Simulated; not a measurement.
# C on a Ga site in GaAs

A defect calculation: C on a Ga site in GaAs, supercell of 54 sites, in the charges +1, 0.

Method: DFT LDA, scalar-relativistic, plane waves, PAW.

### 1 The starting structure

It takes space group F-43m (No. 216, cubic). The conventional cell has a = 5.750 Å, b = 5.750 Å, c = 5.750 Å, α = 90.00°, β = 90.00°, γ = 90.00°. Ga (site symmetry -43m) has 4 As at 2.49 Å as nearest neighbours. As (site symmetry -43m) has 4 Ga at 2.49 Å as nearest neighbours.

Coordinates:

```cif
data_structure
_symmetry_space_group_name_H-M 'P 1'
_symmetry_Int_Tables_number 1
_cell_length_a 4.0660
_cell_length_b 4.0660
_cell_length_c 4.0660
_cell_angle_alpha 60.000
_cell_angle_beta 60.000
_cell_angle_gamma 60.000
_cell_volume 47.53
loop_
_atom_site_label
_atom_site_type_symbol
_atom_site_fract_x
_atom_site_fract_y
_atom_site_fract_z
_atom_site_occupancy
Ga1 Ga 0.00000 0.00000 0.00000 1
As1 As 0.75000 0.75000 0.75000 1
```

The structure comes from the Materials Project (structure only).

(A quick probe on a coarse mesh, which set the mesh and smearing, is not shown.)

### 3 Relaxing cell and atoms

The input, input.yaml:

```yaml
crystal:
  lattice:
    - [0.0, 2.87509105, 2.87509105]
    - [2.87509105, 0.0, 2.87509105]
    - [2.87509105, 2.87509105, 0.0]
  atoms:
    - { symbol: Ga, position: [0.0, 0.0, 0.0] }
    - { symbol: As, position: [0.75, 0.75, 0.75] }
basis:
  ecutwfc: 420
kpoints:
  mp_grid: { grid: [12, 12, 12] }
hamiltonian:
  xc: lda
scf:
  occupations: { method: gaussian, width: 0.1 }
output:
  forces: true
  stress: true
  eigenvalues: true
  write_density: true
  write_potential: true
  elf: true
  volumetric_format: npy
relax:
  adjacent_minimum: "off"
  f_tol: 0.005
  max_steps: 80
  cell: { stress_tol: 0.05 }
```

Launch:

```console
dft run input.yaml --threads 8 --pin off --max-ram 20480MiB --backend cpu --events-out ev --progress --plain --runs-dir out
```

The session goes on with these runs: relaxation repeated from the new cell; the gap over the whole zone of the host; screening of the host, by linear response; the perfect supercell; charge state 0; charge state +1.

Before running it: what results should come out? Wanted: relaxed cell; volume; formation energy; host gap; formation energy, neutral; moment, neutral; nearest atoms after relaxation, one image of each, neutral.

**Answer**, as computed:

| quantity | value |
| --- | --- |
| relaxed cell (conventional) | a = 5.603 Å, b = 5.603 Å, c = 5.603 Å, α = 90.00°, β = 90.00°, γ = 90.00° |
| space group (0.01 Å) | F-43m (No. 216) |
| volume | 21.99 Å³/atom |
| formation energy (elements from runs with the same settings, not shown) | -0.32 eV/atom |
| host gap | 0.49 eV |
| formation energy, neutral | 4.42 eV |
| moment, neutral | 0.00 μB |
| nearest atoms after relaxation, one image of each, neutral | 4 As at 2.12 Å |
| level (+1/0) above the valence top | 0.13 eV |

The relaxed volume is 7.5 % smaller than at the start. A measured lattice constant a of GaAs is 5.65325 Å (298 K; a printed reference work, textbook); the calculated 5.603 Å misses it by -0.9 %. That is the cell relaxed with LDA, without thermal expansion or zero-point motion. The neutral defect costs 4.42 eV against the elements. The neutral defect adds no moment in this cell, where a carrier can spread over band states. Among the charges computed the stable one is +1 at the valence top, changing to 0 at 0.13 eV, in a gap of 0.49 eV. The alignment term, up to 0.12 eV here, is marked as doubtful by the program in a cell of this size. Levels are placed in the host's Kohn-Sham gap, which is usually too small at this level and squeezes them. With 54 host sites the defect feels its images, so energies are good to tenths of an eV at best. Other minima may exist. Where the defect's electrons or holes spill into a band, band filling in so small a cell adds more. Some runs ended without the moments they were started with.

**Sources of the measured values.**

From a printed reference work, textbook, for a bulk crystal of GaAs at 298 K: lattice constant a 5.65325 ± 0.00002 Å.

Timing: 8 of the runs behind this needed 0.39 s to 11 min of wall time each (median 8.3 s), on 8 threads of Intel Xeon Platinum 8375C (Ice Lake). For example: LDA cell relaxation (2 runs, 2 atoms), 1.5 to 5.8 s each; LDA single point (2 runs, 2 to 54 atoms), 0.39 to 16 s each; LDA phonon run, 11 s; LDA relaxation (2 runs, 54 atoms), 2.9 to 11 min each. Each time covers all that its run computed. The machines were shared, so the times are rough. The program was a development build.
